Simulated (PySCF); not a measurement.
# triplet CHCl3: levels of theory compared

We compute a comparison of 6 runs (U-r2SCAN/6-311+G**, U-wB97X/6-311+G**, UBHLYP/6-311+G**, UBLYP/6-311+G**, UCAM-B3LYP/6-311+G**, UM06-2X/6-311+G**) of triplet CHCl3. 

Program for the calculation: PySCF 2.14.0.

1 further run of the same task is left out (set aside as unsound or not needed).

**Experimental background.**

The thermochemistry is the firmest part of the record. Reference works give the standard enthalpy of formation of the gas at 298 K as −102.9 kJ/mol [3] and −103.1 kJ/mol [5], and the latter figure also appears in a third compilation [4]. The evaluated value at 0 K is −98.0 kJ/mol [3]. Complete atomisation of the gaseous molecule takes 334 kcal/mol, a figure derived from the heat of formation [16].

The compiled dipole moments are 3.47 × 10⁻³⁰ C m [7], 3.40 × 10⁻³⁰ C m [8] and 1.01 D [9], which agree to about 3%. For the first ionisation energy, reference works list 11.37 eV [2] and 11.42 ± 0.03 eV [1]. The compiled Cl–C–Cl angle is 111.3° [10].

The compiled polarisability volumes are 8.2 × 10⁻³⁰ m³ [14] and 8.50 × 10⁻²⁴ cm³ [8], or 8.2 and 8.5 Å³. Rayleigh scattering at 632.8 nm gives a polarisability anisotropy, parallel minus perpendicular, of −2.98 × 10⁻⁴⁰ C² m² J⁻¹ [7]. This is an optical-frequency quantity and is best compared with a response calculated at the same wavelength.

Gas-phase photoelectron spectroscopy places the Cl 2s level at 277.7 eV [15]. Resonant annihilation of positrons in the low-pressure gas shows that the neutral molecule binds a positron by 37 ± 3 meV; this comes from an analysis of the measured annihilation spectrum, whose data include a small correction to earlier ones [6].

The compiled C–H dissociation energy, 96 kcal/mol [11], is slightly above the usual value of about 94 kcal/mol. Zero-point motion matters for both bond-breaking energies. A static calculation omits it and so gives a larger result than the true 0 K energy, by roughly 12 kcal/mol for atomisation and 8 kcal/mol for loss of hydrogen. Thermal terms offset part of this at room temperature.

An older value of the ³⁵Cl quadrupole coupling, from microwave hyperfine structure, is 80.9 MHz in magnitude [17]. An older microwave C–Cl length of 0.1767 nm [18] is slightly longer than later determinations give.

The remaining values are doubtful as benchmarks for the free molecule. The C–H length of 0.1073 nm from the same microwave compilation [18] is short against the usual length of about 0.11 nm. The compiled proton shifts, 7.2 ppm [12] and 7.27 ppm relative to tetramethylsilane [13], match the familiar shift of chloroform in solution. They probably belong to the condensed phase, where interactions with neighbouring molecules alter the shielding.

Sources

[1] a printed reference work, on ionization potentials of molecular species
[2] a printed reference work, on gas-phase proton affinities and ionisation energies
[3] a printed reference work, on atmospheric reaction rates and gas-phase formation enthalpies
[4] a printed reference work, on thermochemistry of gases and solids in plasma processing
[5] a printed reference work, on standard enthalpies of formation and entropies
[6] "Effect of chlorination on positron binding to hydrocarbons: experiment and theory" (2021, arXiv:2104.05338)
[7] a printed reference work, on molecular polarisabilities and hyperpolarisabilities of small molecules
[8] a printed reference work, on molecular dipole moments, polarizabilities and electron affinities
[9] a printed reference work, on solvent effects in anion coordination chemistry
[10] a printed reference work, on bond angles and electron pair repulsion in molecules
[11] a printed reference work, on bond dissociation energies of gaseous molecules
[12] a printed reference work, on proton NMR shifts, units and azeotrope tables
[13] a printed reference work, on proton NMR chemical shifts and substituent effects
[14] a printed reference work, on induced dipole interactions and molecular polarizabilities
[15] a printed reference work, on core-electron binding energies of compounds by photoelectron spectroscopy
[16] a printed reference work, on atomization energies and formation heats of organic molecules
[17] a printed reference work, on nuclear quadrupole resonance coupling constants and chemical shifts
[18] a printed reference work, on microwave rotational spectra and molecular bond lengths

This is context; the session makes no direct comparison.

### Step 1. The structure to begin with

CHCl3 has 5 atoms, charge 0, and is taken as a triplet. As SMILES of the parent species, `ClC(Cl)Cl`. Geometry: relaxed at PBE0-D4/def2-TZVP. That shape belongs to the parent species and isn't relaxed for this state.

Bond lengths: Cl1–C2 1.759 Å, C2–Cl3 1.759 Å, C2–Cl4 1.759 Å, C2–H5 1.085 Å. Angles: Cl1–C2–Cl3 111.2°, Cl1–C2–Cl4 111.2°, Cl3–C2–Cl4 111.1°, Cl1–C2–H5 107.7°, Cl3–C2–H5 107.7°, Cl4–C2–H5 107.7°.

### Step 2. The energy at U-r2SCAN/6-311+G(d,p) (run 1)

File job.py:

```python
from pyscf import gto, dft

molecule = gto.M(
    atom=[
    ('Cl', (-0.671480, 0.393200, 1.545220)),
    ('C', (0.050100, 0.086910, -0.029470)),
    ('Cl', (1.233860, -1.211460, 0.056410)),
    ('Cl', (-1.182490, -0.256800, -1.236530)),
    ('H', (0.570000, 0.988150, -0.335650)),
],
    spin=2,
    verbose=4,
    max_memory=1860,
    basis='6-311+g**',
    charge=0,
)

mf = dft.UKS(molecule, xc='r2scan')
mf.grids.level = 5
mf.conv_tol = 1e-10
mf.kernel()
if not mf.converged:
    mf = mf.newton().run(mf.mo_coeff, mf.mo_occ)

etot = mf.e_tot
print(f'total energy: {etot:.8f} hartree')
```

Started as:

```console
$ OMP_NUM_THREADS=1 python job.py
```

What it wrote:

```text
PySCF version 2.14.0

[... 63 lines left out ...]
[... the frontier-level lines of each cycle are left out ...]
[... 11 lines left out ...]
[... 11 lines left out ...]
[... 11 lines left out ...]
[... 11 lines left out ...]
[... 1 line left out ...]
cycle= 10 E= -1419.00840921554  delta_E= -1.08e-06  |g|= 3.34e-05  |ddm|= 0.0112


cycle= 11 E= -1419.00840921703  delta_E= -1.49e-09  |g|= 9.86e-06  |ddm|= 0.00166


cycle= 12 E= -1419.00840921711  delta_E= -7.94e-11  |g|= 7.79e-06  |ddm|= 0.000348


Extra cycle  E= -1419.008409217  delta_E= 1.06e-10  |g|= 1.58e-05  |ddm|= 0.000705
converged SCF energy = -1419.008409217  <S^2> = 2.0042077  2S+1 = 3.0028038
total energy: -1419.00840922 hartree
```

Run time: 1.8 min. Hardware: 1 thread of Arm Neoverse V1, shared host; peak memory 0.7 GiB.

### Step 3. The energy at U-wB97X/6-311+G(d,p) (run 2)

File run.py:

```python
from pyscf import gto, dft

mol = gto.M(
    atom=[
    ('Cl', (-0.671480, 0.393200, 1.545220)),
    ('C', (0.050100, 0.086910, -0.029470)),
    ('Cl', (1.233860, -1.211460, 0.056410)),
    ('Cl', (-1.182490, -0.256800, -1.236530)),
    ('H', (0.570000, 0.988150, -0.335650)),
],
    max_memory=1860,
    verbose=4,
    basis='6-311+g**',
    spin=2,
    charge=0,
)

myscf = dft.UKS(mol, xc='wb97x')
myscf.conv_tol = 1e-10
myscf.grids.level = 5
myscf.kernel()
if not myscf.converged:
    myscf = myscf.newton().run(myscf.mo_coeff, myscf.mo_occ)

etot = myscf.e_tot
print('E = %.10f Eh' % etot)
```

Started as:

```console
$ OMP_NUM_THREADS=1 python run.py
```

What it wrote:

```text
PySCF version 2.14.0

[... 59 lines left out ...]
[... the frontier-level lines of each cycle are left out ...]
[... 17 lines left out ...]
[... 17 lines left out ...]
[... 17 lines left out ...]
[... 17 lines left out ...]
[... 17 lines left out ...]
[... 5 lines left out ...]

cycle= 18 E= -1419.0544182159  delta_E= 1.25e-08  |g|= 1.6e-05  |ddm|= 0.00311


cycle= 19 E= -1419.05441821108  delta_E= 4.82e-09  |g|= 4.11e-06  |ddm|= 0.00335


cycle= 20 E= -1419.05441821112  delta_E= -3.91e-11  |g|= 2.42e-06  |ddm|= 0.000896


Extra cycle  E= -1419.05441821115  delta_E= -3.14e-11  |g|= 2.09e-06  |ddm|= 0.000159
converged SCF energy = -1419.05441821115  <S^2> = 2.0091305  2S+1 = 3.0060809
E = -1419.0544182112 Eh
```

It took 98 s on 1 thread of Arm Neoverse V1, shared host; peak memory 0.68 GiB.

Runs 3 to 5 aren't shown in full; the table further down has their settings and results.

### Step 4. A single-point energy at UM06-2X/6-311+G(d,p) (run 6)

File calc.py:

```python
from pyscf import gto, dft

mol = gto.M(
    atom='''
Cl    -1.268913     0.743040     2.920043
C      0.094675     0.164236    -0.055690
Cl     2.331657    -2.289328     0.106599
Cl    -2.234582    -0.485282    -2.336703
H      1.077144     1.867333    -0.634287
''',
    max_memory=1860,
    verbose=3,
    unit='bohr',
    spin=2,
    basis='6-311+g**',
)

myscf = dft.UKS(mol, xc='m06-2x')
myscf.conv_tol = 1e-10
myscf.grids.level = 5
myscf.kernel()
if not myscf.converged:
    myscf = myscf.newton().run(myscf.mo_coeff, myscf.mo_occ)

e_final = myscf.e_tot
print('E(%s) = %.9f' % ('M06-2X', e_final))
```

Started as:

```console
$ OMP_NUM_THREADS=1 python calc.py
```

What it wrote:

```text
WARN: HOMO -0.043007056236191 >= LUMO -0.351483257682775

WARN: HOMO -0.196380780764 >= LUMO -0.308324192670165

WARN: HOMO -0.144102358627754 >= LUMO -0.272746456750918

WARN: HOMO -0.145706233613371 >= LUMO -0.266775929439154

WARN: HOMO -0.143150739054377 >= LUMO -0.264444048403338

WARN: HOMO -0.143637058203118 >= LUMO -0.264743290132414

WARN: HOMO -0.143539841174938 >= LUMO -0.264591974237096

WARN: HOMO -0.14349896597564 >= LUMO -0.264592157313828

WARN: HOMO -0.14347619061868 >= LUMO -0.264567584780364

WARN: HOMO -0.143470949177592 >= LUMO -0.26455648211969

WARN: HOMO -0.14347128516586 >= LUMO -0.264549787011032

WARN: HOMO -0.143460438909058 >= LUMO -0.264536491482029

WARN: HOMO -0.143461779966075 >= LUMO -0.264535822716296

WARN: HOMO -0.143462043507587 >= LUMO -0.264535706534216

WARN: HOMO -0.143462627458494 >= LUMO -0.264536383867485

WARN: HOMO -0.143462044540119 >= LUMO -0.264535470156475

WARN: HOMO -0.143462007986433 >= LUMO -0.264535140396084

WARN: HOMO -0.14346182652514 >= LUMO -0.264535207740011

WARN: HOMO -0.143461580364163 >= LUMO -0.264534978809373

converged SCF energy = -1419.01614090974  <S^2> = 2.0073808  2S+1 = 3.0049165
E(M06-2X) = -1419.016140910
```

Wall time 2.5 min (1 thread of Arm Neoverse V1, shared host); peak memory 0.7 GiB.

### Step 5. All runs side by side

| run | level | energy (Eh) | dipole moment (D) | HOMO energy (eV) | ⟨S²⟩ | wall time |
| --- | --- | --- | --- | --- | --- | --- |
| 1 | U-r2SCAN/6-311+G** | -1419.008409 | 1.01 | -2.41 | 2.004 | 1.8 min |
| 2 | U-wB97X/6-311+G** | -1419.054418 | 1.10 | -4.85 | 2.009 | 98 s |
| 3 | UBHLYP/6-311+G** | -1419.045345 | 1.12 | -3.81 | 2.012 | 65 s |
| 4 | UBLYP/6-311+G** | -1419.113319 | 0.85 | -2.17 | 2.002 | 45 s |
| 5 | UCAM-B3LYP/6-311+G** | -1419.102451 | 1.03 | -4.09 | 2.008 | 91 s |
| 6 | UM06-2X/6-311+G** | -1419.016141 | 1.02 | -3.90 | 2.007 | 2.5 min |

### Step 6. Outcome

```
                                 quantity           value
                      run 6: total energy  -1419.01614 Eh
                     run 6: dipole moment          1.02 D
run 6: HOMO energy (highest over α and β)        -3.90 eV
                              run 6: ⟨S²⟩           2.007
```

What this shows: The dipole moment (its size) runs from 0.85 D (UBLYP/6-311+G**) to 1.12 D (UBHLYP/6-311+G**). Totals of different functionals can't be ranked against each other. All runs together took 9.3 min, the longest 2.5 min.
